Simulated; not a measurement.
# CH2Cl2 (dichloromethane) at CCSDTQ/STO-3G

Aim: the energy change on altering one bond length of CH2Cl2 (dichloromethane) at CCSDTQ/STO-3G, from 2 runs. 

The calculation is run with an electronic-structure code.

56 further runs of the same task are left out: 4 that didn't finish, 52 set aside as unsound or not needed.

**Experimental background.**

The compiled enthalpy of formation of gaseous CH₂Cl₂ from the elements at 298 K is −22.1 kcal/mol [1] or −95.40 kJ/mol [2], the former being about 3 kJ/mol less negative. The compiled value for 0 K is −88.5 kJ/mol [3], and should be compared with the other two only after thermal correction. Vaporisation of the pure liquid at 298.15 K takes 28.56 kJ/mol [2]. Atomization of the gas to C, 2 H and 2 Cl is put at 355 kcal/mol [15], a rounded figure that rests on an older heat of formation. A static atomization energy is larger than the measured enthalpy, because the molecule's zero-point energy of roughly 18 kcal/mol is only partly offset by thermal terms of a few kcal/mol.

Compiled electric dipole moments are 5.40 × 10⁻³⁰ C m [5], an older value, 5.34 × 10⁻³⁰ C m [6] and 1.60 D [7]; the last two agree on conversion. The compiled mean polarizability volume is 6.80 × 10⁻²⁴ cm³ [6]. The first ionisation energy is given as 11.32 eV [8], and gas-phase photoelectron spectroscopy places the Cl 2s level at 277.6 eV [12]. Resonant annihilation of positrons in the low-pressure gas gives a measured binding energy of 32 ± 4 meV for a positron attached to the neutral molecule [4].

For ³⁵Cl, the compiled quadrupole coupling components along the a, b and c inertial axes are −41.8, 2.6 and 39.2 MHz [13]. The b component is an old value, and later work gives a somewhat smaller one. These axes do not follow the C–Cl bonds, so a computed tensor has to be rotated into the inertial frame before comparison. An older coupling constant along the bond, from hyperfine structure in the microwave rotational spectrum of the gas, has a magnitude of 78.4 MHz [14]. This is exactly twice the c component, which suggests that it was derived from the same kind of data by assuming a field gradient symmetric about the bond, so it should not be taken as an independent check.

Compiled NMR parameters are a methylene ¹H shift of 5.3 ppm [11], a one-bond C–H coupling of 178.0 Hz [9] and a geminal H–H coupling of −7.5 Hz [10]. They most likely refer to the liquid or a solution rather than the gas, and so serve as general guides rather than fine tests of a calculation on the isolated molecule.

Sources

[1] a printed reference work, on standard thermodynamic properties of inorganic and organic compounds
[2] a printed reference work, on physical properties of chlorinated organic solvents
[3] a printed reference work, on enthalpies of formation of small atmospheric molecules
[4] "Effect of chlorination on positron binding to hydrocarbons: experiment and theory" (2021, arXiv:2104.05338)
[5] a printed reference work, on molecular polarisabilities and hyperpolarisabilities of small molecules
[6] a printed reference work, on molecular dipole moments, polarizabilities and electron affinities
[7] a printed reference work, on intermolecular forces, dipole moments and molecular polarizabilities
[8] a printed reference work, on gas-phase proton affinities and ionisation energies
[9] a printed reference work, on carbon-13 NMR shifts and coupling constants
[10] a printed reference work, on proton NMR spin systems and coupling constants
[11] a printed reference work, on proton NMR shifts, units and azeotrope tables
[12] a printed reference work, on core-electron binding energies of compounds by photoelectron spectroscopy
[13] a printed reference work, on nuclear quadrupole coupling constants in molecules
[14] a printed reference work, on nuclear quadrupole resonance coupling constants and chemical shifts
[15] a printed reference work, on atomization energies and formation heats of organic molecules

The runs below aren't set against these values.

## (1) Starting point

The species is CH2Cl2 (5 atoms), meant as a singlet with charge 0. SMILES: `ClCCl`. The shape is that of a PBE0-D4/def2-TZVP optimisation.

Bond lengths: Cl1–C2 1.762 Å, C2–Cl3 1.762 Å, C2–H4 1.086 Å, C2–H5 1.086 Å. Angles: Cl1–C2–Cl3 112.9°, Cl1–C2–H4 108.1°, Cl1–C2–H5 108.1°, Cl3–C2–H4 108.1°, Cl3–C2–H5 108.1°, H4–C2–H5 111.4°.

## (2) The energy at CCSDTQ/STO-3G

molecule.yaml reads:

```yaml
basis:
  gaussian: {orbitals: STO-3G}
crystal:
  periodic: [false, false, false]
  atoms:
    - symbol: Cl
      position_ang: [1.630750, -0.338670, 0.265360]
    - symbol: C
      position_ang: [-0.101090, -0.082670, 0.062890]
    - symbol: Cl
      position_ang: [-0.474220, 1.284450, -0.984760]
    - symbol: H
      position_ang: [-0.525010, -0.976700, -0.384090]
    - symbol: H
      position_ang: [-0.530410, 0.113600, 1.040610]
accuracy: high
correlation: {method: ccsdtq, frozen_orbitals: {C: 1, Cl: 5, H: 0}}
scf: {omitted_lower_state_checks: [cluster_reference, increment]}
```

Launch:

```console
dft run molecule.yaml --threads 1 --pin off --max-ram 3480MiB --events-out events.jsonl --progress --plain --runs-dir runs
```

The program printed (excerpt; [...] marks lines left out):

```text
Warning: RAYON_NUM_THREADS=1 ignored (pool sized by the plan → 1); use --threads N
Functional definition: HF
  name "HF"
[...]
457 factors; integrals over basis functions are off by at most 2.8e-9 eV
[...]
mean field -25788.52621326 eV, -947.7108582463 hartree, gradient 2.9e-9 eV, S^2 0.000000; 0 other end points of the search recorded, 0 dependent functions left out
11 core orbitals not correlated: weight in the atoms' cores, before any rotation towards them, 1.000 or more for the frozen orbitals, at most 0.000 for the correlated occupied ones
reference -25788.52621326 eV, -947.7108582463 hartree; 10, 10 occupied and 4, 4 virtual orbitals, 457 factors
second order -1.95569457 eV of doubles, -0.00000000 eV of singles
cycle   1  -2.31638522 eV  change   -3.6e-1 eV  update   5.3e-2
[...]
cycle  20  -2.55964169 eV  change  -3.3e-10 eV  update  8.0e-10
Total energy: -25791.08585495 eV, -947.8049233435 hartree
Checks for a lower state left out: cluster_reference, increment
```

Run time: 18 s. Hardware: 1 thread of Intel Xeon Platinum 8375C at 2.90GHz (Ice Lake), shared host; peak memory 0.68 GiB.

## (3) The distorted shape

in.yaml reads:

```yaml
crystal:
  periodic: [false, false, false]
  atoms:
    - {symbol: Cl, position_ang: [2.063700, -0.402669, 0.315976]}
    - {symbol: C, position_ang: [-0.101090, -0.082670, 0.062890]}
    - {symbol: Cl, position_ang: [-0.474220, 1.284450, -0.984760]}
    - {symbol: H, position_ang: [-0.525010, -0.976700, -0.384090]}
    - {symbol: H, position_ang: [-0.530410, 0.113600, 1.040610]}
basis:
  gaussian:
    orbitals: STO-3G
magnetization:
  spin_polarized: false
  initial_magnetization: 0
correlation:
  method: ccsdtq
  frozen_orbitals: {C: 1, Cl: 5, H: 0}
accuracy: high
scf:
  omitted_lower_state_checks: [cluster_reference, increment]
```

Launch:

```console
dft run in.yaml --threads 1 --pin off --max-ram 3480MiB --events-out events.jsonl --progress --plain --runs-dir runs
```

The program printed (excerpt; [...] marks lines left out):

```text
Warning: RAYON_NUM_THREADS=1 ignored (pool sized by the plan → 1); use --threads N
Functional definition: HF
  name "HF"
[...]
443 factors; integrals over basis functions are off by at most 1.5e-8 eV
[...]
mean field -25787.01603468 eV, -947.6553602071 hartree, gradient 1.4e-8 eV, S^2 0.000000; 0 other end points of the search recorded, 0 dependent functions left out; unrestricted orbitals would lower it
11 core orbitals not correlated: weight in the atoms' cores, before any rotation towards them, 1.000 or more for the frozen orbitals, at most 0.000 for the correlated occupied ones
reference -25787.01603468 eV, -947.6553602071 hartree; 10, 10 occupied and 4, 4 virtual orbitals, 443 factors
second order -2.37898926 eV of doubles, -0.00000000 eV of singles
cycle   1  -2.80044379 eV  change   -4.2e-1 eV  update   8.0e-2
[...]
cycle  25  -3.20388342 eV  change  -3.5e-10 eV  update   1.7e-9
Total energy: -25790.21991810 eV, -947.7731007511 hartree
Checks for a lower state left out: cluster_reference, increment
```

Run time: 9.6 s. Hardware: 1 thread of Intel Xeon Platinum 8375C at 2.90GHz (Ice Lake), shared host; peak memory 0.19 GiB.

## (4) Outcome

Level: CCSDTQ/STO-3G, 11 core orbitals frozen.

| quantity | value |
| --- | --- |
| first shape: total energy | -947.80492 Eh |
| first shape: correlation energy (11 core orbitals frozen) | -94.1 mEh |
| first shape: T1 diagnostic | 0.005 |
| distorted shape: total energy | -947.77310 Eh |
| distorted shape: correlation energy (11 core orbitals frozen) | -117.7 mEh |
| distorted shape: T1 diagnostic | 0.010 |
| energy change with the Cl1–C2 bond stretched from 1.762 to 2.203 Å | 0.866 eV |

**Reading.** With the Cl1–C2 bond stretched from 1.762 to 2.203 Å the energy rises by 0.87 eV (83.6 kJ/mol). The first shape isn't relaxed at this level, so the change isn't measured from a minimum. The minimal basis adds a large error of its own. The restricted solution (distorted shape) is unstable to spin breaking: an unrestricted one lies lower.
